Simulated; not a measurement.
# Na2MoO4: relaxation and properties, part 2 of 3

The task, for Na2MoO4: find the equilibrium cell and compute bands, density of states and charges.

DFT r2SCAN, scalar-relativistic, plane waves, PAW.

### Step 3. The relaxation

Contents of input.yaml:

```yaml
crystal:
  lattice:
    - [0.0, 4.5544396667, 4.5544396667]
    - [4.5544396667, 0.0, 4.5544396667]
    - [4.5544396667, 4.5544396667, 0.0]
  atoms:
    - { symbol: Na, position: [0.625, 0.625, 0.625] }
    - { symbol: Na, position: [0.125, 0.625, 0.625] }
    - { symbol: Na, position: [0.625, 0.625, 0.125] }
    - { symbol: Na, position: [0.625, 0.125, 0.625] }
    - { symbol: Mo, position: [0.0, 0.0, 0.0] }
    - { symbol: Mo, position: [0.25, 0.25, 0.25] }
    - { symbol: O, position: [0.88771, 0.88771, 0.88771] }
    - { symbol: O, position: [0.91313, 0.36229, 0.36229] }
    - { symbol: O, position: [0.88771, 0.88771, 0.33687] }
    - { symbol: O, position: [0.36229, 0.91313, 0.36229] }
    - { symbol: O, position: [0.33687, 0.88771, 0.88771] }
    - { symbol: O, position: [0.36229, 0.36229, 0.36229] }
    - { symbol: O, position: [0.88771, 0.33687, 0.88771] }
    - { symbol: O, position: [0.36229, 0.36229, 0.91313] }
basis:
  ecutwfc: 500
kpoints:
  mp_grid: { grid: [4, 4, 4] }
hamiltonian:
  xc: r2scan
scf:
  occupations: { method: gaussian, width: 0.02 }
output:
  forces: true
  stress: true
  eigenvalues: true
relax:
  adjacent_minimum: "off"
  f_tol: 0.005
  max_steps: 80
  cell: { stress_tol: 0.05 }
```

Run with:

```sh
$ dft run input.yaml --threads 4 --pin off --max-ram 10240MiB --backend cpu --events-out ev --progress --plain --runs-dir out
```

The program printed:

```text
Warning: RAYON_NUM_THREADS=4 ignored (pool sized by the plan → 4); use --threads N
Engine: dft, aarch64-unknown-linux-gnu
Pseudopotentials: kind: paw
Pseudopotential: Na, paw, valence charge 9, recommended cutoff 500 eV (meta_gga), Na.paw
Pseudopotential: Mo, paw, valence charge 14, recommended cutoff 500 eV (meta_gga), Mo.paw
Pseudopotential: O, paw, valence charge 6, recommended cutoff 500 eV (meta_gga), O.paw
Functional definition: r2SCAN
  parameter k0 = 0.174
  parameter k1 = 0.065
  parameter a1 = 4.9479
  exchange = r2scan_x(k0 = k0, k1 = k1, a1 = a1)
  correlation = r2scan_c
Crystal: 14 atoms, lattice volume = 188.945 Å³
Basis set: ecut = 500 eV, 4813 PW (Γ), exchange–correlation on 192×192×192 points (64 copies of the dense FFT grid, shifted against one another)
Bands: 70, of which v1, the nominal top of the filled ones, is band 56 counted from 1 (55 counted from 0)
Symmetry: 48 space group operations
Space group: Fd-3m (ITA 227), of the structure as read, at distance tolerance 5.7e-5 Å
k-points: 8 of 64
Non-local potential: Na, projectors of the file, l = 0: 3, l = 1: 2, l = 2: 1
Non-local potential: Mo, projectors of the file, l = 0: 3, l = 1: 2, l = 2: 2, l = 3: 1
Non-local potential: O, projectors of the file, l = 0: 2, l = 1: 2, l = 2: 1
PAW form: soft (Blöchl's): semilocal exchange-correlation on the pseudo side does not see the compensation charge
PAW frozen core: Na, regenerated for the run's functional (the file was generated under x = pbe(κ = 0.804, μ = 0.2195149727645171), c = pbe(β = 0.06672455060314922))
PAW frozen core: Mo, regenerated for the run's functional (the file was generated under x = pbe(κ = 0.804, μ = 0.2195149727645171), c = pbe(β = 0.06672455060314922))
PAW frozen core: O, regenerated for the run's functional (the file was generated under x = pbe(κ = 0.804, μ = 0.2195149727645171), c = pbe(β = 0.06672455060314922))
PAW one-centre angular grid: Na, 302 points (default); XC on 339 of its mesh's 2595 points in the sphere
PAW one-centre angular grid: Mo, 590 points (default); XC on 160 Gauss nodes
PAW one-centre angular grid: O, 302 points (default); XC on 160 Gauss nodes
Initial density: superposition of atomic densities (neutral atoms: chi_scale 0, normalization atom), corrected by the library's trained network
Initial wavefunctions: pseudopotential atomic-orbital guess
Functional: x = r2scan, c = r2scan; τ floored in thin density (d = 2e-4 eV/Å³)
SCF iter   1: F=—  HF=-20448.806407 eV  |F-HF|=—  |Δ(HF+E_count)|=         —  Δρ=1.36e-2  dr2=4.85e-1  dr2_τ=7.14e-1  ethr=1.77e-3  ⟨swp⟩=6.0  Hψ=2036  notcnv=0  defer=12
preconditioner: auto → Resta (q_TF=auto, 2.501 Å⁻¹)  ε∞=3.2  [insulator: Δε(μ)=5.149 eV  Ē_g=17.081 eV  σ=0.020 eV  W_gap=1.00  n_scr=58 (ndim 8)  ℏωp=25.3 eV  f_vac=0.053  D(μ)=0.00/eV (n_scr^D=0)  ε∞_Penn≈3.2]
SCF iter   2: F=—  HF=-20448.876289 eV  |F-HF|=—  |Δ(HF+E_count)|=   6.99e-2  Δρ=8.51e-3  dr2=1.08e-1  dr2_τ=4.62e-2  ethr=4.33e-4  ⟨swp⟩=2.0  Hψ=936  notcnv=0  defer=72
SCF iter   3: F=—  HF=-20448.860230 eV  |F-HF|=—  |Δ(HF+E_count)|=   1.61e-2  Δρ=2.79e-3  dr2=7.06e-3  dr2_τ=9.78e-4  ethr=9.65e-5  ⟨swp⟩=2.0  Hψ=715  notcnv=0  defer=72
SCF iter   4: F=—  HF=-20448.859577 eV  |F-HF|=—  |Δ(HF+E_count)|=   6.53e-4  Δρ=7.85e-4  dr2=5.71e-4  dr2_τ=7.57e-5  ethr=6.30e-6  ⟨swp⟩=3.0  Hψ=964  notcnv=0  defer=72
SCF iter   5: F=—  HF=-20448.859640 eV  |F-HF|=—  |Δ(HF+E_count)|=   6.28e-5  Δρ=1.05e-4  dr2=1.53e-5  dr2_τ=3.86e-6  ethr=5.10e-7  ⟨swp⟩=2.1  Hψ=746  notcnv=0  defer=72
SCF iter   6: F=—  HF=-20448.859432 eV  |F-HF|=—  |Δ(HF+E_count)|=   2.08e-4  Δρ=2.97e-5  dr2=1.16e-6  dr2_τ=1.89e-7  ethr=1.37e-8  ⟨swp⟩=2.9  Hψ=940  notcnv=0  defer=72
SCF iter   7: F=-20448.859433 eV  HF=-20448.859433 eV  |F-HF|=1.38e-8  |Δ(HF+E_count)|=   1.08e-6  Δρ=6.17e-6  dr2=7.82e-8  dr2_τ=8.23e-9  ethr=8.93e-11  ⟨swp⟩=10.1  Hψ=2412  notcnv=0
SCF 1 converged in 7 iterations: F = -20448.859433 eV  dr2 = 7.82e-8
relax step   1: F+E_penalty+E_count = -20448.85943289 eV  Δ(F+E_penalty+E_count) = +0.000e0 eV  max|allowed force component| = 8.756e-2 eV/Å  Δτ_max = 0.0000 Å  P = -0.277 GPa  Ω = 188.945 Å³  (7 SCF iters, dr2 threshold 1.00e-7 eV, accepted)
Crystal: 14 atoms, lattice volume = 187.608 Å³
Basis set: ecut = 500 eV, 4693 PW (Γ), exchange–correlation on 192×192×192 points (64 copies of the dense FFT grid, shifted against one another)
Initial density: handed on by an earlier stage of this run
Initial wavefunctions: those handed on with the density
iter 1 solved again at ethr=4.48e-6 eV; its pass at ethr=3.10e-3 eV (dr2=5.02e-3 eV) is discarded
SCF iter   1: F=—  HF=-20448.865706 eV  |F-HF|=—  |Δ(HF+E_count)|=         —  Δρ=1.06e-3  dr2=4.77e-3  dr2_τ=1.41e-2  ethr=4.48e-6  ⟨swp⟩=2.2  Hψ=2182  notcnv=0
preconditioner: auto → Resta (q_TF=auto, 2.504 Å⁻¹)  ε∞=3.3  [insulator: Δε(μ)=4.887 eV  Ē_g=16.852 eV  σ=0.020 eV  W_gap=1.00  n_scr=58 (ndim 8)  ℏωp=25.4 eV  f_vac=0.056  D(μ)=0.00/eV (n_scr^D=0)  ε∞_Penn≈3.3]
SCF iter   2: F=—  HF=-20448.867155 eV  |F-HF|=—  |Δ(HF+E_count)|=   1.45e-3  Δρ=7.17e-4  dr2=7.89e-4  dr2_τ=3.19e-4  ethr=4.26e-6  ⟨swp⟩=2.0  Hψ=925  notcnv=0
SCF iter   3: F=—  HF=-20448.867035 eV  |F-HF|=—  |Δ(HF+E_count)|=   1.19e-4  Δρ=2.59e-4  dr2=2.76e-4  dr2_τ=1.68e-5  ethr=7.04e-7  ⟨swp⟩=2.0  Hψ=746  notcnv=0
SCF iter   4: F=—  HF=-20448.866755 eV  |F-HF|=—  |Δ(HF+E_count)|=   2.81e-4  Δρ=1.13e-4  dr2=4.92e-5  dr2_τ=1.90e-6  ethr=2.46e-7  ⟨swp⟩=1.1  Hψ=563  notcnv=0
SCF iter   5: F=—  HF=-20448.866743 eV  |F-HF|=—  |Δ(HF+E_count)|=   1.12e-5  Δρ=3.00e-5  dr2=2.80e-6  dr2_τ=6.70e-8  ethr=4.39e-8  ⟨swp⟩=2.4  Hψ=771  notcnv=0
SCF iter   6: F=-20448.866743 eV  HF=-20448.866743 eV  |F-HF|=3.26e-7  |Δ(HF+E_count)|=   3.85e-7  Δρ=7.93e-6  dr2=4.22e-7  dr2_τ=7.08e-9  ethr=4.28e-10  ⟨swp⟩=6.0  Hψ=2105  notcnv=0
SCF 2 converged in 6 iterations: F = -20448.866743 eV  dr2 = 4.22e-7
relax step   2: F+E_penalty+E_count = -20448.86674276 eV  Δ(F+E_penalty+E_count) = -7.310e-3 eV  max|allowed force component| = 2.117e-2 eV/Å  Δτ_max = 0.0059 Å  P = -0.267 GPa  Ω = 187.608 Å³  energy of the carried Pulay correction = +5.790e-4 eV  (6 SCF iters, dr2 threshold 4.79e-7 eV, accepted)
Crystal: 14 atoms, lattice volume = 186.317 Å³
iter 1 solved again at ethr=3.79e-6 eV; its pass at ethr=3.10e-3 eV (dr2=4.25e-3 eV) is discarded
SCF iter   1: F=—  HF=-20448.866973 eV  |F-HF|=—  |Δ(HF+E_count)|=         —  Δρ=1.02e-3  dr2=3.94e-3  dr2_τ=8.61e-3  ethr=3.79e-6  ⟨swp⟩=2.1  Hψ=2179  notcnv=0
preconditioner: auto → Resta (q_TF=auto, 2.506 Å⁻¹)  ε∞=3.3  [insulator: Δε(μ)=4.882 eV  Ē_g=16.857 eV  σ=0.020 eV  W_gap=1.00  n_scr=58 (ndim 8)  ℏωp=25.5 eV  f_vac=0.055  D(μ)=0.00/eV (n_scr^D=0)  ε∞_Penn≈3.3]
SCF iter   2: F=—  HF=-20448.869310 eV  |F-HF|=—  |Δ(HF+E_count)|=   2.34e-3  Δρ=6.55e-4  dr2=6.66e-4  dr2_τ=2.80e-4  ethr=3.52e-6  ⟨swp⟩=2.0  Hψ=925  notcnv=0
SCF iter   3: F=—  HF=-20448.869208 eV  |F-HF|=—  |Δ(HF+E_count)|=   1.02e-4  Δρ=2.45e-4  dr2=2.31e-4  dr2_τ=1.22e-5  ethr=5.95e-7  ⟨swp⟩=2.2  Hψ=781  notcnv=0
SCF iter   4: F=—  HF=-20448.869154 eV  |F-HF|=—  |Δ(HF+E_count)|=   5.35e-5  Δρ=8.05e-5  dr2=2.13e-5  dr2_τ=1.03e-6  ethr=2.06e-7  ⟨swp⟩=2.1  Hψ=627  notcnv=0
SCF iter   5: F=—  HF=-20448.868959 eV  |F-HF|=—  |Δ(HF+E_count)|=   1.95e-4  Δρ=2.36e-5  dr2=1.66e-6  dr2_τ=3.78e-8  ethr=1.90e-8  ⟨swp⟩=3.0  Hψ=1037  notcnv=0
SCF iter   6: F=-20448.868959 eV  HF=-20448.868959 eV  |F-HF|=8.89e-8  |Δ(HF+E_count)|=   2.20e-7  Δρ=5.64e-6  dr2=1.30e-7  dr2_τ=9.26e-9  ethr=1.59e-10  ⟨swp⟩=3.6  Hψ=2235  notcnv=0
SCF 3 converged in 6 iterations: F = -20448.868959 eV  dr2 = 1.30e-7
relax step   3: F+E_penalty+E_count = -20448.86895888 eV  Δ(F+E_penalty+E_count) = -2.216e-3 eV  max|allowed force component| = 2.545e-5 eV/Å  Δτ_max = 0.0042 Å  P = +0.012 GPa  Ω = 186.317 Å³  energy of the carried Pulay correction = +1.142e-3 eV  (6 SCF iters, dr2 threshold 1.78e-7 eV, accepted)
Initial wavefunctions: pseudopotential atomic-orbital guess (no wavefunctions were taken with the density)
iter 1 solved again at ethr=6.95e-8 eV; its pass at ethr=3.10e-3 eV (dr2=7.79e-5 eV) is discarded
SCF iter   1: F=—  HF=-20448.868096 eV  |F-HF|=—  |Δ(HF+E_count)|=         —  Δρ=3.64e-5  dr2=3.76e-7  dr2_τ=1.64e-6  ethr=6.95e-8  ⟨swp⟩=3.2  Hψ=3652  notcnv=0
preconditioner: auto → Resta (q_TF=auto, 2.506 Å⁻¹)  ε∞=3.3  [insulator: Δε(μ)=4.864 eV  Ē_g=16.831 eV  σ=0.020 eV  W_gap=1.00  n_scr=58 (ndim 8)  ℏωp=25.5 eV  f_vac=0.055  D(μ)=0.00/eV (n_scr^D=0)  ε∞_Penn≈3.3]
SCF iter   2: F=—  HF=-20448.867901 eV  |F-HF|=—  |Δ(HF+E_count)|=   1.94e-4  Δρ=1.89e-5  dr2=1.09e-7  dr2_τ=7.84e-8  ethr=3.36e-10  ⟨swp⟩=2.2  Hψ=970  notcnv=0
SCF iter   3: F=—  HF=-20448.867901 eV  |F-HF|=—  |Δ(HF+E_count)|=   1.15e-7  Δρ=7.67e-6  dr2=6.70e-8  dr2_τ=1.87e-8  ethr=9.70e-11  ⟨swp⟩=2.0  Hψ=923  notcnv=0
SCF iter   4: F=—  HF=-20448.867901 eV  |F-HF|=—  |Δ(HF+E_count)|=   4.80e-9  Δρ=8.53e-7  dr2=1.50e-9  dr2_τ=1.81e-10  ethr=5.98e-11  ⟨swp⟩=2.5  Hψ=702  notcnv=0
SCF iter   5: F=—  HF=-20448.867901 eV  |F-HF|=—  |Δ(HF+E_count)|=  2.87e-10  Δρ=3.13e-7  dr2=1.65e-10  dr2_τ=1.75e-11  ethr=1.34e-12  ⟨swp⟩=2.5  Hψ=876  notcnv=0
SCF iter   6: F=-20448.867901 eV  HF=-20448.867901 eV  |F-HF|=3.64e-12  |Δ(HF+E_count)|=  4.73e-11  Δρ=6.61e-8  dr2=5.58e-12  dr2_τ=9.19e-13  ethr=1.00e-12  ⟨swp⟩=3.6  Hψ=1493  notcnv=0
SCF 4 converged in 6 iterations: F = -20448.867901 eV  dr2 = 5.58e-12
relax step   4: F+E_penalty+E_count = -20448.86790136 eV  Δ(F+E_penalty+E_count) = +1.058e-3 eV  max|allowed force component| = 1.050e-4 eV/Å  Δτ_max = 0.0000 Å  P = +0.015 GPa  Ω = 186.317 Å³  stress off target by 1.46e-2 GPa  SCF on the basis re-selected at this cell (its energy is not comparable with the rows above)  (6 SCF iters)
basis re-selected at this cell: Δ(F+E_penalty+E_count) = +1.058e-3 eV, ΔP = +0.003 GPa vs the last step (what re-selecting the basis moved, of the pressure what is left beyond the Pulay correction that the steps carried, after the strain that the cell walked since its last selection, with what the two solves' SCF thresholds leave and, on support functions, any second-order correction that the steps lacked; it is no measure of the basis error at this ecutwfc). This SCF's stress stands 1.46e-2 GPa from its target on what of the cell is left free (relax.cell.stress_tol is 5.00e-2 GPa) and its largest allowed force component is 1.05e-4 eV/Å (relax.f_tol is 5.00e-3 eV/Å): within both
SCF converged after 6 iterations
Free energy (F): -20448.867901 eV
Harris-Foulkes:  -20448.867901 eV  (|F-HF|=3.64e-12)
Internal energy: -20448.867901 eV  (E = F + TS)
E sigma→0 (E₀):  -20448.867901 eV
Fermi energy:    6.313879 eV
--- Per-component energies (eV) ---
  E_band       = -1494.686901
  E_kinetic    = 2766.848351
  E_local      = -10410.440675  (includes V_loc(G=0)·N_el)
  E_nonlocal   = 1123.092180
  E_hartree    = 3642.805230
  E_xc         = -1089.871556
  E_vxc        = -1579.651545  (∫ρ·V_xc dr)
  E_paw        = -8781.288343  (= ΣΔE_a)
  E_vpaw       = -790.549463  (= ΣTr[D̂ρ^β])
  E_aug_tail   = 0.007868  (compensation charges beyond the density's cutoff)
  E_vtau       = 110.395956  (kinetic-family band-sum trace: ∫τ·v_τ [+ j·A + Jᵃ·Aᵃ] dr)
  E_ewald      = -7699.217952
  E_core_change = -0.803004  (= ΣΔE_core)
  E_smearing   = -0.000000  (= −TS)
  E_closure    = 0.000000  (closes the sum)
  Σ components = -20448.867901   (vs F -20448.867901, Δ=0.00e0)
--- Forces (eV/Å), atoms counted from 1 ---
  atom   1  Na     0.00000000    -0.00000000     0.00000000
  atom   2  Na     0.00000000    -0.00000000    -0.00000000
  atom   3  Na     0.00000000    -0.00000000     0.00000000
  atom   4  Na     0.00000000     0.00000000     0.00000000
  atom   5  Mo     0.00000000     0.00000000     0.00000000
  atom   6  Mo    -0.00000000    -0.00000000    -0.00000000
  atom   7  O     -0.00010497    -0.00010497    -0.00010497
  atom   8  O      0.00010497    -0.00010497    -0.00010497
  atom   9  O      0.00010497     0.00010497    -0.00010497
  atom  10  O     -0.00010497     0.00010497    -0.00010497
  atom  11  O     -0.00010497     0.00010497     0.00010497
  atom  12  O      0.00010497     0.00010497     0.00010497
  atom  13  O      0.00010497    -0.00010497     0.00010497
  atom  14  O     -0.00010497    -0.00010497     0.00010497
  max |Σ_I F_I| component: 5.94e-18 eV/Å
--- Stress (GPa, compression-positive) ---
        0.014552       0.000000      -0.000000
       -0.000000       0.014552       0.000000
       -0.000000      -0.000000       0.014552
  P = ⅓ Tr σ = 0.0146 GPa (0.146 kbar)
--- Band table (eV; the first three rows and the last of 8) ---
  k-point 0: bands = ["-58.2486", "-58.2473", "-46.5442", "-46.5345", "-46.5345", "-46.5345", "-31.8160", "-31.8160", "-31.8160", "-31.8087", "-31.8087", "-31.8087", "-17.1575", "-17.0537", "-17.0537", "-17.0537", "-16.9615", "-16.9615", "-16.9516", "-16.9516", "-16.9516", "-16.9135", "-16.9135", "-16.9135", "-13.2241", "-12.6801", "-12.5084", "-12.5084", "-12.5084", "-12.4536", "-12.4536", "-12.4536", "0.2925", "0.2925", "0.4079", "0.4079", "0.4079", "0.9017", "0.9017", "0.9017", "1.4556", "1.6160", "1.6160", "1.8334", "2.1459", "2.1459", "2.1459", "3.4506", "3.4506", "3.4506", "3.8422", "3.8422", "3.8422", "3.8820", "3.8820", "3.8820", "8.7586", "8.7586", "9.0380", "9.0380", "10.0555", "10.4607", "10.4607", "10.4607", "11.5654", "11.5654", "11.5654", "14.4920", "14.6758", "14.9960"]
  k-point 1: bands = ["-58.2485", "-58.2474", "-46.5431", "-46.5355", "-46.5345", "-46.5345", "-31.8168", "-31.8168", "-31.8164", "-31.8084", "-31.8080", "-31.8080", "-17.1414", "-17.0511", "-17.0435", "-17.0435", "-16.9740", "-16.9613", "-16.9613", "-16.9528", "-16.9528", "-16.9227", "-16.9227", "-16.9135", "-13.1355", "-12.7385", "-12.5702", "-12.5055", "-12.5055", "-12.4572", "-12.4572", "-12.4240", "0.2679", "0.3394", "0.3394", "0.4302", "0.4302", "0.6851", "0.8975", "0.8975", "1.4736", "1.4736", "1.7100", "1.9871", "2.3239", "2.3239", "2.4328", "3.4125", "3.4125", "3.4932", "3.5500", "3.7389", "3.7389", "3.8342", "3.8503", "3.8503", "8.7984", "8.7984", "9.0605", "9.0605", "10.1822", "10.4774", "10.4774", "10.7581", "11.0080", "11.5129", "11.5129", "13.9347", "14.6039", "15.3757"]
  k-point 2: bands = ["-58.2483", "-58.2476", "-46.5417", "-46.5369", "-46.5345", "-46.5345", "-31.8173", "-31.8173", "-31.8167", "-31.8081", "-31.8074", "-31.8074", "-17.1222", "-17.0402", "-17.0310", "-17.0310", "-17.0076", "-16.9606", "-16.9606", "-16.9561", "-16.9561", "-16.9326", "-16.9326", "-16.9135", "-12.9923", "-12.8387", "-12.6370", "-12.5022", "-12.5022", "-12.4613", "-12.4613", "-12.4022", "0.0951", "0.3457", "0.3457", "0.5089", "0.5089", "0.6230", "0.9298", "0.9298", "1.2790", "1.2790", "1.9982", "2.0292", "2.5781", "2.5781", "2.8962", "3.0516", "3.2433", "3.2433", "3.5532", "3.7035", "3.7035", "3.7690", "3.8063", "3.8063", "8.8425", "8.8425", "9.0791", "9.0791", "10.0274", "10.4943", "10.4943", "10.5116", "11.4603", "11.4603", "12.0149", "12.6938", "14.6038", "15.9604"]
  k-point 7: bands = ["-58.2480", "-58.2480", "-46.5393", "-46.5393", "-46.5345", "-46.5345", "-31.8186", "-31.8186", "-31.8124", "-31.8124", "-31.8062", "-31.8062", "-17.0839", "-17.0839", "-17.0128", "-17.0128", "-16.9928", "-16.9928", "-16.9639", "-16.9639", "-16.9415", "-16.9415", "-16.9282", "-16.9282", "-12.8910", "-12.8910", "-12.5961", "-12.5961", "-12.4774", "-12.4774", "-12.4352", "-12.4352", "0.0694", "0.0694", "0.5496", "0.5496", "0.7832", "0.7832", "0.9265", "0.9265", "0.9551", "0.9551", "2.1929", "2.1929", "2.6840", "2.6840", "2.9611", "2.9611", "3.4244", "3.4244", "3.5019", "3.5019", "3.6573", "3.6573", "3.6796", "3.6796", "8.8783", "8.8783", "9.0420", "9.0420", "10.1286", "10.1286", "10.7084", "10.7084", "11.1456", "11.1456", "13.2253", "13.2253", "13.7571", "13.7571"]
--- Relaxed structure (3 steps of the walk, 3 accepted, 1 SCFs on fresh bases) ---
  F+E_penalty+E_count = -20448.86790136 eV   max|allowed force component| = 1.050e-4 eV/Å   (the final SCF, on the basis selected at the relaxed cell)
  cell:  # Å, volume = 186.3168 Å³
    - [-2.6750703172701844e-34, 4.533225545958336, 4.533225545958336]
    - [4.533225545958336, 2.6750703172701844e-34, 4.533225545958336]
    - [4.533225545958336, 4.533225545958336, 2.547686016447794e-35]
  atoms:
    - { symbol: Na, position: [0.6249999999999999, 0.6249999999999999, 0.6249999999999999] }
    - { symbol: Na, position: [0.12499999999999989, 0.6249999999999999, 0.6249999999999999] }
    - { symbol: Na, position: [0.6249999999999999, 0.6249999999999999, 0.12499999999999989] }
    - { symbol: Na, position: [0.6249999999999999, 0.12499999999999989, 0.6249999999999999] }
    - { symbol: Mo, position: [-2.040462089418926e-20, 6.801540298062908e-21, -1.3603080596126342e-20] }
    - { symbol: Mo, position: [0.24999999999999997, 0.24999999999999997, 0.24999999999999997] }
    - { symbol: O, position: [0.8870690862527454, 0.8870690862527454, 0.8870690862527454] }
    - { symbol: O, position: [0.9112072587582363, 0.36293091374725456, 0.3629309137472546] }
    - { symbol: O, position: [0.8870690862527454, 0.8870690862527454, 0.3387927412417636] }
    - { symbol: O, position: [0.36293091374725456, 0.9112072587582363, 0.3629309137472546] }
    - { symbol: O, position: [0.3387927412417636, 0.8870690862527454, 0.8870690862527455] }
    - { symbol: O, position: [0.36293091374725456, 0.36293091374725456, 0.36293091374725456] }
    - { symbol: O, position: [0.8870690862527454, 0.3387927412417636, 0.8870690862527455] }
    - { symbol: O, position: [0.36293091374725456, 0.36293091374725456, 0.9112072587582363] }
```

It took 14 s on 4 threads of Arm Neoverse V2, shared host; peak memory 1.1 GiB.

The steps of the relaxation:

```
step  E - E(step 1) (eV/cell)  largest force component (eV/Å)  pressure (GPa)  volume (Å³)
   1                   0.0000                          0.0876           -0.28       188.94
   2                  -0.0073                          0.0212           -0.27       187.61
   3                  -0.0095                          0.0000            0.01       186.32
   4                  -0.0085                          0.0001            0.01       186.32
```

Step 1 is the start. Step 4 repeats the geometry before it on a plane-wave basis chosen anew for that cell, so its energy need not be comparable with the rows above.

|  | before | after | change |
| --- | --- | --- | --- |
| a (Å) | 6.441 | 6.411 | -0.5 % |
| b (Å) | 6.441 | 6.411 | -0.5 % |
| c (Å) | 6.441 | 6.411 | -0.5 % |
| volume (Å³/atom) | 13.50 | 13.31 | -1.4 % |
| shortest distance (Å) | 1.772 | 1.773 | +0.1 % |
| space group (0.01 Å) | Fd-3m | Fd-3m | same |

The run keeps the 48 symmetry operations of the start, so it could not have lowered the symmetry.

(Continued in part 3 of 3.)
